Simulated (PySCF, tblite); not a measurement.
# CH4S: changes of charge

Wanted: changes of charge for CH4S (`CS`).

Programs: tblite 0.8.0 and PySCF 2.14.0, with routines of our own; each step states its level. All values are computed. Atoms count from 0.

**Experimental background.**

The best-established values are the rotational constants of the main isotopologue, CH₃³²SH, from a global fit to the torsional states vₜ = 0, 1 and 2: A = 3.4279249 ± 0.0000017, B = 0.4320294 ± 0.0000032 and C = 0.4132203 ± 0.0000021 cm⁻¹ [1]. The work includes millimetre and submillimetre spectra of the gas, taken at room temperature and 20–40 µbar [1]. The constants belong to the rho-axis system, so calculated principal-axis values of A and B must be transformed before comparison; C is unaffected by that rotation.

The same fit gives the threefold term of the methyl torsional barrier as V₃ = 441.69136 ± 0.00024 cm⁻¹, and an earlier fit printed beside it is lower by about 0.25 cm⁻¹ [1]. A compiled value is 443.029 ± 0.07 cm⁻¹ [2]. These differences exceed the fitting errors, perhaps because V₃ depends on the other terms in the torsional model.

Reference works give a first ionisation potential of 9.440 ± 0.005 eV [3], a proton affinity of 773.4 kJ/mol [6] and a total dipole moment of 1.52 D [7]. The standard enthalpy of formation of the gas is listed as −22.34 [4] and −22.3 kJ/mol [5], which agree within rounding. Relative to a static calculation, zero-point motion lowers the proton affinity by roughly 20 kJ/mol and normally leaves B and C slightly below their equilibrium values.

The compiled bond lengths are old microwave results: C–S 1.8170 ± 0.0002 Å and S–H 1.3298 ± 0.004 Å [9]. The narrow C–S uncertainty does not cover the difference between effective and equilibrium structures. The C–H length of 1.1045 ± 0.002 Å [9] is doubtful, being longer than is usual for a methyl C–H bond. Also doubtful for the free molecule is the methyl proton shift of 2.00 ppm [8], since such shifts are commonly tabulated for solutions.

Sources

[1] "Rotational spectroscopy of methyl mercaptan CH$_3$$^{32}$SH at millimeter and submillimeter wavelengths" (2019, arXiv:1908.07790)
[2] a printed reference work, on internal rotation barriers of small gas-phase molecules
[3] a printed reference work, on ionization potentials of molecular species
[4] a printed reference work, on thermodynamic data of sulfur compounds
[5] a printed reference work, on standard thermodynamic properties of carbon compounds
[6] a printed reference work, on gas-phase proton affinities of small molecules
[7] a printed reference work, on selected electric dipole moments of small molecules
[8] a printed reference work, on organic acidities, proton shifts and infrared bands
[9] a printed reference work, on bond lengths and angles of small carbon compounds

The values used for the comparison:

NIST CCCBDB values in ase.data.cccbdb_ip reports, for the gas of CH4S: ionisation energy 9.44 eV (vertical); ionisation energy 9.44 eV (adiabatic).

The results are compared with them further down.

## (1) The system as given

6 atoms, charge 0, multiplicity 1; geometry from: start built from the parent or by distance geometry.

## (2) Optimising the geometry with GFN2-xTB

The job: settings as JSON, then the geometry in Å.

```
{"job": {"kind": "relax", "xc": "GFN2-xTB", "basis": "xTB"}, "charge": 0, "multiplicity": 1}
C     -0.547300     0.014900    -0.005500
S      1.099700     0.749600    -0.125900
H     -0.561800    -0.529800     0.980400
H     -1.297000     0.853100    -0.075600
H     -0.656800    -0.710500    -0.831800
H      1.969400    -0.373300     0.015200
```

Command:

```console
$ OMP_NUM_THREADS=1 python redox_run.py task.json out
```

This one command runs all jobs of the session in turn.

Output:

```text
step      E/eV     max force
  0    -201.48105    1.545
  1    -201.57930    1.102
  2    -201.64369    0.815
  3    -201.65813    0.547
  4    -201.67920    0.219
  5    -201.68054    0.133
  6    -201.68316    0.113
  7    -201.68400    0.114
  8    -201.68485    0.072
  9    -201.68505    0.049
 10    -201.68522    0.044
 11    -201.68538    0.064
 12    -201.68558    0.061
 13    -201.68571    0.033
 14    -201.68578    0.024
 15    -201.68580    0.016
 16    -201.68581    0.016
 17    -201.68583    0.011
 18    -201.68583    0.007
```

Along the way:

```csv
step,energy from step 0 (eV),largest force (eV/Å)
0,0.0000,1.5454
1,-0.0982,1.1017
2,-0.1626,0.8148
3,-0.1771,0.5469
4,-0.1981,0.2188
5,-0.1995,0.1327
6,-0.2021,0.1126
7,-0.2029,0.1136
8,-0.2038,0.0724
9,-0.2040,0.0485
10,-0.2042,0.0440
11,-0.2043,0.0644
12,-0.2045,0.0611
13,-0.2047,0.0325
14,-0.2047,0.0242
15,-0.2047,0.0157
16,-0.2048,0.0163
17,-0.2048,0.0112
18,-0.2048,0.0073
```

Close pairs (by a distance rule), those that changed most:

```csv
bond,before (Å),after (Å),change (Å)
S1–H5,1.427,1.331,-0.096
C0–H3,1.127,1.085,-0.042
C0–H2,1.126,1.086,-0.041
C0–H4,1.105,1.086,-0.019
C0–S1,1.807,1.822,+0.014
```

The final coordinates are the input of the step that follows.

## (3) Vibrational analysis with GFN2-xTB

The job: settings as JSON, then the geometry in Å.

```
{"job": {"kind": "ir", "xc": "GFN2-xTB", "basis": "xTB"}, "charge": 0, "multiplicity": 1}
C     -0.503572    -0.005704     0.002214
S      1.137919     0.772199    -0.134017
H     -0.590004    -0.510575     0.959386
H     -1.229386     0.798683    -0.059644
H     -0.649000    -0.700922    -0.819076
H      1.840287    -0.349700     0.007987
```

Output:

```text
mode    cm-1     km/mol
  1     232.8     29.87
  2     724.8      2.72
  3     780.6      9.26
  4     950.1      0.43
  5    1030.2     16.56
  6    1321.4      3.97
  7    1449.4      4.75
  8    1453.9      6.14
  9    2437.0    139.89
 10    3031.5      4.54
 11    3038.1      9.00
 12    3062.9      4.10
ZPE 116.712  H(298)-E 128.724  G(298)-E 53.037 kJ/mol  S 253.85 J/(mol K)
```

Which atoms move in the most intense modes:

```csv
cm⁻¹,km/mol,atoms
233,29.9,"H5 63 %, H3 12 %, H2 11 %, H4 11 %"
781,9.3,"H5 61 %, H3 12 %, C0 11 %"
1030,16.6,"H3 29 %, H5 27 %, C0 15 %, H2 13 %"
1449,4.8,"H2 44 %, H4 40 %, H3 11 %"
1454,6.1,"H3 53 %, H4 23 %, H2 19 %"
2437,139.9,H5 97 %
3032,4.5,"H4 65 %, H2 29 %"
3038,9.0,"H2 63 %, H4 27 %"
```

## (4) Geometry optimisation at PBE0-D3(BJ)/ma-def2-SVP

Settings changed since step 3:

```diff
@@ -1,2 +1,2 @@
-{"job": {"kind": "ir", "xc": "GFN2-xTB", "basis": "xTB"}, "charge": 0, "multiplicity": 1}
+{"job": {"xc": "PBE0", "basis": "ma-def2-SVP", "d3": "d3bj", "grid": 1, "kind": "geom"}, "charge": 0, "multiplicity": 1}
 C     -0.503572    -0.005704     0.002214
```

Output:

```text
step   0  E = -438.35880643  max force = 0.014278
step   1  E = -438.35951981  max force = 0.002546
step   2  E = -438.35954437  max force = 0.000228
step   3  E = -438.35954571  max force = 0.000063
optimisation converged
```

Wall time 4.4 s (1 thread of Intel Xeon Platinum 8488C, shared host).

The steps of the relaxation:

```csv
step,energy from step 0 (eV),largest force component (eV/Å)
0,0.0000,0.7342
1,-0.0194,0.1309
2,-0.0201,0.0117
3,-0.0201,0.0032
```

Close pairs (by a distance rule), those that changed most:

```csv
bond,before (Å),after (Å),change (Å)
S1–H5,1.331,1.350,+0.019
C0–H3,1.085,1.098,+0.013
C0–H2,1.086,1.098,+0.013
C0–H4,1.086,1.098,+0.013
C0–S1,1.822,1.813,-0.008
```

The next job starts from the end point, and lists it.

```csv
at the end point,value
point group (found at 0.08 Å tolerance),Cs
"rotational constants (GHz, main isotopes)","101.9, 12.942, 12.405"
dipole moment (D),1.77
```

## (5) Harmonic vibrations (CH4S): PBE0-D3(BJ)/ma-def2-SVP

The job: settings as JSON, then the geometry in Å.

```
{"job": {"xc": "PBE0", "basis": "ma-def2-SVP", "d3": "d3bj", "grid": 2, "kind": "hessian"}, "charge": 0, "multiplicity": 1}
C     -0.491388    -0.005662     0.000162
S      1.141620     0.773888    -0.114295
H     -0.632854    -0.512527     0.964250
H     -1.225632     0.807588    -0.074941
H     -0.666062    -0.708704    -0.825434
H      1.877788    -0.350954     0.006792
```

Output:

```text
coarse grid: 5192 points
cycle   1  E = -438.3083697980  dE = -5.316e-02  |g| = 1.701e-01  |ddm| = 2.176e+00
cycle   2  E = -438.3116099423  dE = -3.240e-03  |g| = 1.532e-01  |ddm| = 4.493e-01
cycle   3  E = -438.3183927080  dE = -6.783e-03  |g| = 2.116e-02  |ddm| = 1.904e-01
cycle   4  E = -438.3184965229  dE = -1.038e-04  |g| = 9.470e-03  |ddm| = 3.338e-02
cycle   5  E = -438.3185213926  dE = -2.487e-05  |g| = 2.073e-03  |ddm| = 1.283e-02
cycle   6  E = -438.3185225591  dE = -1.167e-06  |g| = 2.032e-04  |ddm| = 2.667e-03
final grid: 44448 points
cycle   7  E = -438.3595409260  dE = -6.012e-06  |g| = 5.374e-03  |ddm| = 1.913e-02
cycle   8  E = -438.3595368656  dE =  4.060e-06  |g| = 6.588e-03  |ddm| = 1.137e-02
cycle   9  E = -438.3595485111  dE = -1.165e-05  |g| = 3.602e-04  |ddm| = 6.449e-03
cycle  10  E = -438.3595485497  dE = -3.858e-08  |g| = 5.194e-05  |ddm| = 4.812e-04
cycle  11  E = -438.3595485505  dE = -8.034e-10  |g| = 1.280e-05  |ddm| = 8.871e-05
cycle  12  E = -438.3595485505  dE = -5.343e-11  |g| = 2.086e-06  |ddm| = 2.183e-05
converged SCF energy = -438.3595485505

mode    cm-1
  1     251.1
  2     731.9
  3     802.0
  4     966.9
  5    1092.4
  6    1343.4
  7    1446.0
  8    1459.2
  9    2718.2
 10    3073.1
 11    3185.8
 12    3192.6
ZPE 121.198  H(298)-E 133.088  G(298)-E 57.621 kJ/mol  S 253.12 J/(mol K)
```

Run time: 24 s. Hardware: 1 thread of Intel Xeon Platinum 8488C, shared host; peak memory 0.76 GiB.

Zero-point energy 121.20 kJ/mol (xTB gave 116.71).

## (6) Single point (CH₄S): wB97X-D3(BJ)/ma-def2-TZVP

Geometry: PBE0-D3(BJ)/ma-def2-SVP.

The job: settings as JSON, then the geometry in Å.

```
{"job": {"kind": "sp", "xc": "wB97X", "basis": "ma-def2-TZVP", "d3": "d3bj", "grid": 2}, "charge": 0, "multiplicity": 1}
C     -0.491388    -0.005662     0.000162
S      1.141620     0.773888    -0.114295
H     -0.632854    -0.512527     0.964250
H     -1.225632     0.807588    -0.074941
H     -0.666062    -0.708704    -0.825434
H      1.877788    -0.350954     0.006792
```

Output:

```text
coarse grid: 5192 points
cycle   1  E = -438.7513515281  dE = -4.942e-02  |g| = 2.032e-01  |ddm| = 1.532e+00
cycle   2  E = -438.7636400988  dE = -1.229e-02  |g| = 1.189e-01  |ddm| = 3.165e-01
cycle   3  E = -438.7670066549  dE = -3.367e-03  |g| = 2.504e-02  |ddm| = 9.710e-02
cycle   4  E = -438.7671900393  dE = -1.834e-04  |g| = 8.216e-03  |ddm| = 2.709e-02
cycle   5  E = -438.7672165562  dE = -2.652e-05  |g| = 2.662e-03  |ddm| = 1.273e-02
cycle   6  E = -438.7672194215  dE = -2.865e-06  |g| = 6.126e-04  |ddm| = 4.085e-03
final grid: 44448 points
cycle   7  E = -438.7674808972  dE = -1.366e-05  |g| = 2.363e-03  |ddm| = 1.375e-02
cycle   8  E = -438.7674815278  dE = -6.306e-07  |g| = 1.855e-03  |ddm| = 2.428e-03
cycle   9  E = -438.7674822534  dE = -7.256e-07  |g| = 1.269e-04  |ddm| = 1.118e-03
cycle  10  E = -438.7674822621  dE = -8.696e-09  |g| = 6.394e-05  |ddm| = 2.546e-04
converged SCF energy = -438.7674822621
```

Run time: 4 s. Hardware: 1 thread of Intel Xeon Platinum 8488C, shared host.

The fields below are evaluated on a grid from the run's orbitals.

Frontier orbitals at wB97X/ma-def2-TZVP, with the share of their density that lies nearest to each atom:

```csv
orbital,energy (eV),lies on
HOMO,-9.31,S1 78 %; H5 10 %
LUMO,1.11,4 H atoms about 21 % each; S1 12 %
```

ELF in a plane through or near 4 of the atoms.

Ten even steps from ' ' (0.00) to '@' (1.00):
```
                                                        
                                                        
              ..::----::..                              
            ..--++****++--..                            
            --**%%%%%%##++::    ..**%%##--              
            ==##%%@@%%%%**--  ..**@@@@@@##::            
            ==**##----::====::++@@@@@@@@@@##            
            --++--::##----**++##@@@@@@@@@@##            
            --++==..**::==%%**##@@@@@@@@%%**            
          --##@@@@##--==%%%%..##::####**==..            
        ::##@@@@@@@@**++**##..**..==--::..              
        ==%%@@@@@@@@++::::==++****++::                  
        --%%@@@@@@@@--  ..::++**++==..                  
        ..++@@@@@@%%..    ..--==--::..                  
            --++++::          ....                      
                                                        
                                                        
                                                        
                                                        
                                                        
```
The map spans 8.9 Å across and 6.8 Å up, centred on the molecule. Atoms in the plane (x, y in Å): C0 (0.5, 0.0), S1 (-1.1, 0.8), H3 (1.2, 0.8), H5 (-1.9, -0.4).

On the surface of density 0.002 e/bohr³ the electrostatic potential runs from -1.04 V near S1 to 1.15 V near H5.

## (7) Single point (CH4S+ (doublet)): wB97X-D3(BJ)/ma-def2-TZVP

Geometry: PBE0-D3(BJ)/ma-def2-SVP, that of another charge or spin state.

The job: settings as JSON, then the geometry in Å.

```
{"job": {"kind": "sp", "xc": "wB97X", "basis": "ma-def2-TZVP", "d3": "d3bj", "grid": 2}, "charge": 1, "multiplicity": 2}
C     -0.491388    -0.005662     0.000162
S      1.141620     0.773888    -0.114295
H     -0.632854    -0.512527     0.964250
H     -1.225632     0.807588    -0.074941
H     -0.666062    -0.708704    -0.825434
H      1.877788    -0.350954     0.006792
```

Output:

```text
final grid: 44448 points
cycle   1  E = -438.4092765353  dE = -3.700e-02  |g| = 1.494e-01  |ddm| = 4.325e-01
cycle   2  E = -438.4157396920  dE = -6.463e-03  |g| = 8.736e-02  |ddm| = 2.078e-01
cycle   3  E = -438.4181367065  dE = -2.397e-03  |g| = 8.026e-03  |ddm| = 6.292e-02
cycle   4  E = -438.4182030501  dE = -6.634e-05  |g| = 4.217e-03  |ddm| = 9.449e-03
cycle   5  E = -438.4182285906  dE = -2.554e-05  |g| = 1.497e-03  |ddm| = 6.294e-03
cycle   6  E = -438.4182342887  dE = -5.698e-06  |g| = 4.851e-04  |ddm| = 2.910e-03
cycle   7  E = -438.4182350032  dE = -7.145e-07  |g| = 1.285e-04  |ddm| = 1.143e-03
cycle   8  E = -438.4182350364  dE = -3.321e-08  |g| = 3.490e-05  |ddm| = 2.536e-04
cycle   9  E = -438.4182350385  dE = -2.096e-09  |g| = 8.441e-06  |ddm| = 7.793e-05
converged SCF energy = -438.4182350385
```

It took 3.8 s on 1 thread of Intel Xeon Platinum 8488C, shared host.

## (8) Relaxing the molecule with GFN2-xTB

This step treats CH₄S+ (doublet), labelled `C[SH+]` (the label fixes atoms and charge, not where charge and spin sit).

The job: settings as JSON, then the geometry in Å.

```
{"job": {"kind": "relax", "xc": "GFN2-xTB", "basis": "xTB"}, "charge": 1, "multiplicity": 2}
C     -0.475100    -0.011800    -0.005100
S      1.130900     0.782500    -0.137300
H     -0.615400    -0.520100     0.967400
H     -1.228100     0.822200    -0.095500
H     -0.669300    -0.712500    -0.814100
H      1.866800    -0.352700    -0.002000
```

Output:

```text
step      E/eV     max force
  0    -187.73898    1.537
  1    -187.77644    0.413
  2    -187.78430    0.260
  3    -187.78820    0.240
  4    -187.78967    0.154
  5    -187.79107    0.113
  6    -187.79188    0.071
  7    -187.79216    0.060
  8    -187.79235    0.053
  9    -187.79263    0.072
 10    -187.79295    0.075
 11    -187.79314    0.039
 12    -187.79320    0.020
 13    -187.79322    0.014
 14    -187.79324    0.016
 15    -187.79325    0.010
```

Along the way:

```csv
step,energy from step 0 (eV),largest force (eV/Å)
0,0.0000,1.5372
1,-0.0375,0.4135
2,-0.0453,0.2597
3,-0.0492,0.2404
4,-0.0507,0.1539
5,-0.0521,0.1128
6,-0.0529,0.0706
7,-0.0532,0.0599
8,-0.0534,0.0534
9,-0.0537,0.0723
10,-0.0540,0.0747
11,-0.0542,0.0390
12,-0.0542,0.0203
13,-0.0542,0.0142
14,-0.0543,0.0157
15,-0.0543,0.0096
```

Close pairs (by a distance rule), those that changed most:

```csv
bond,before (Å),after (Å),change (Å)
C0–H3,1.127,1.089,-0.038
C0–S1,1.797,1.770,-0.026
C0–H2,1.106,1.095,-0.011
C0–H4,1.088,1.095,+0.008
S1–H5,1.360,1.360,-0.000
```

The end geometry stands in the next job.

## (9) Vibrational analysis with GFN2-xTB

The job: settings as JSON, then the geometry in Å.

```
{"job": {"kind": "ir", "xc": "GFN2-xTB", "basis": "xTB"}, "charge": 1, "multiplicity": 2}
C     -0.487492     0.028965    -0.008008
S      1.116741     0.766047    -0.136786
H     -0.589874    -0.509595     0.939931
H     -1.246447     0.806619    -0.082334
H     -0.632588    -0.713493    -0.800019
H      1.849377    -0.370933     0.000600
```

Output:

```text
mode    cm-1     km/mol
  1     176.1      5.43
  2     760.2      0.29
  3     786.9     33.24
  4     806.3     13.40
  5     998.5     23.64
  6    1273.0    101.48
  7    1317.7     39.98
  8    1355.4     25.56
  9    2259.3     58.98
 10    2926.1     57.65
 11    2952.4     97.43
 12    3038.8     26.41
ZPE 111.555  H(298)-E 123.881  G(298)-E 45.842 kJ/mol  S 261.74 J/(mol K)
```

The strongest bands and the atoms that carry them (share of the mass-weighted mode):

```csv
cm⁻¹,km/mol,atoms
787,33.2,"C0 51 %, S1 21 %, H5 14 %"
1273,101.5,"H2 39 %, H4 39 %, C0 11 %, H3 11 %"
1318,40.0,"H3 58 %, H4 19 %, H2 17 %"
1355,25.6,"H3 37 %, H2 29 %, H4 27 %"
2259,59.0,H5 97 %
2926,57.6,"H4 51 %, H2 40 %"
2952,97.4,"H2 53 %, H4 42 %"
3039,26.4,H3 92 %
```

## (10) Optimising the geometry at PBE0-D3(BJ)/ma-def2-SVP

This step treats CH4S+ (doublet), labelled `C[SH+]` (the label fixes atoms and charge, not where charge and spin sit).

Settings changed since step 9:

```diff
@@ -1,2 +1,2 @@
-{"job": {"kind": "ir", "xc": "GFN2-xTB", "basis": "xTB"}, "charge": 1, "multiplicity": 2}
+{"job": {"xc": "PBE0", "basis": "ma-def2-SVP", "d3": "d3bj", "grid": 1, "kind": "geom"}, "charge": 1, "multiplicity": 2}
 C     -0.487492     0.028965    -0.008008
```

Output:

```text
step   0  E = -438.01410821  max force = 0.008001
step   1  E = -438.01458977  max force = 0.001453
step   2  E = -438.01459890  max force = 0.000211
optimisation converged
```

Wall time 5.5 s (1 thread of Intel Xeon Platinum 8488C, shared host).

Relaxation path:

```csv
step,energy from step 0 (eV),largest force component (eV/Å)
0,0.0000,0.4114
1,-0.0131,0.0747
2,-0.0134,0.0109
```

Close pairs (by a distance rule), those that changed most:

```csv
bond,before (Å),after (Å),change (Å)
C0–H2,1.095,1.108,+0.012
C0–H4,1.095,1.107,+0.012
C0–H3,1.089,1.098,+0.009
S1–H5,1.360,1.366,+0.006
C0–S1,1.770,1.769,-0.001
```

The next job starts from the end point, and lists it.

```csv
at the end point,value
point group (found at 0.08 Å tolerance),Cs
"rotational constants (GHz, main isotopes)","99.765, 13.584, 12.942"
⟨S²⟩,0.754
```

## (11) Harmonic vibrations (CH₄S+ (doublet), C[SH+]): PBE0-D3(BJ)/ma-def2-SVP

The job: settings as JSON, then the geometry in Å.

```
{"job": {"xc": "PBE0", "basis": "ma-def2-SVP", "d3": "d3bj", "grid": 2, "kind": "hessian"}, "charge": 1, "multiplicity": 2}
C     -0.499561     0.032946    -0.015248
S      1.117249     0.744898    -0.100063
H     -0.607865    -0.508859     0.944596
H     -1.236337     0.842940    -0.100029
H     -0.618394    -0.705209    -0.832246
H      1.855817    -0.397886     0.017224
```

Output:

```text
coarse grid: 5192 points
cycle   1  E = -437.9484607630  dE =  3.350e-01  |g| = 1.850e-01  |ddm| = 1.579e+00
cycle   2  E = -437.9584330344  dE = -9.972e-03  |g| = 1.531e-01  |ddm| = 4.816e-01
cycle   3  E = -437.9724030690  dE = -1.397e-02  |g| = 3.763e-02  |ddm| = 2.230e-01
cycle   4  E = -437.9731780648  dE = -7.750e-04  |g| = 1.233e-02  |ddm| = 4.533e-02
cycle   5  E = -437.9732790776  dE = -1.010e-04  |g| = 2.482e-03  |ddm| = 1.491e-02
cycle   6  E = -437.9732861537  dE = -7.076e-06  |g| = 1.256e-03  |ddm| = 5.297e-03
final grid: 44448 points
cycle   7  E = -438.0145887047  dE = -7.967e-06  |g| = 3.980e-03  |ddm| = 1.374e-02
cycle   8  E = -438.0145850211  dE =  3.684e-06  |g| = 4.785e-03  |ddm| = 9.080e-03
cycle   9  E = -438.0145977808  dE = -1.276e-05  |g| = 3.364e-04  |ddm| = 5.023e-03
cycle  10  E = -438.0145978577  dE = -7.695e-08  |g| = 9.099e-05  |ddm| = 4.509e-04
cycle  11  E = -438.0145978691  dE = -1.140e-08  |g| = 3.136e-05  |ddm| = 1.966e-04
cycle  12  E = -438.0145978704  dE = -1.290e-09  |g| = 6.130e-06  |ddm| = 8.327e-05
cycle  13  E = -438.0145978705  dE = -5.724e-11  |g| = 2.263e-06  |ddm| = 1.729e-05
converged SCF energy = -438.0145978705

mode    cm-1
  1     205.4
  2     737.3
  3     789.9
  4     812.8
  5    1087.7
  6    1280.1
  7    1369.3
  8    1395.1
  9    2624.6
 10    3006.4
 11    3096.4
 12    3208.0
ZPE 117.311  H(298)-E 129.488  G(298)-E 51.800 kJ/mol  S 260.57 J/(mol K)
```

Run time: 44 s. Hardware: 1 thread of Intel Xeon Platinum 8488C, shared host; peak memory 0.82 GiB.

Zero-point energy 117.31 kJ/mol (xTB gave 111.56).

## (12) Single point (CH₄S): wB97X-D3(BJ)/ma-def2-TZVP

Geometry: PBE0-D3(BJ)/ma-def2-SVP, that of another charge or spin state.

The job: settings as JSON, then the geometry in Å.

```
{"job": {"kind": "sp", "xc": "wB97X", "basis": "ma-def2-TZVP", "d3": "d3bj", "grid": 2}, "charge": 0, "multiplicity": 1}
C     -0.499561     0.032946    -0.015248
S      1.117249     0.744898    -0.100063
H     -0.607865    -0.508859     0.944596
H     -1.236337     0.842940    -0.100029
H     -0.618394    -0.705209    -0.832246
H      1.855817    -0.397886     0.017224
```

Output:

```text
coarse grid: 5192 points
cycle   1  E = -438.7485347646  dE = -1.207e-02  |g| = 2.056e-01  |ddm| = 1.541e+00
cycle   2  E = -438.7614952992  dE = -1.296e-02  |g| = 1.161e-01  |ddm| = 3.243e-01
cycle   3  E = -438.7646834822  dE = -3.188e-03  |g| = 2.429e-02  |ddm| = 9.679e-02
cycle   4  E = -438.7648550519  dE = -1.716e-04  |g| = 8.048e-03  |ddm| = 2.773e-02
cycle   5  E = -438.7648801312  dE = -2.508e-05  |g| = 2.731e-03  |ddm| = 1.307e-02
cycle   6  E = -438.7648829936  dE = -2.862e-06  |g| = 6.165e-04  |ddm| = 4.153e-03
final grid: 44448 points
cycle   7  E = -438.7652545359  dE = -1.392e-05  |g| = 2.326e-03  |ddm| = 1.333e-02
cycle   8  E = -438.7652551813  dE = -6.455e-07  |g| = 1.779e-03  |ddm| = 2.343e-03
cycle   9  E = -438.7652558310  dE = -6.497e-07  |g| = 1.300e-04  |ddm| = 1.079e-03
cycle  10  E = -438.7652558396  dE = -8.574e-09  |g| = 6.938e-05  |ddm| = 2.529e-04
converged SCF energy = -438.7652558396
```

Wall time 2 s (1 thread of Intel Xeon Platinum 8488C, shared host).

(Continued in part 2 of 2.)
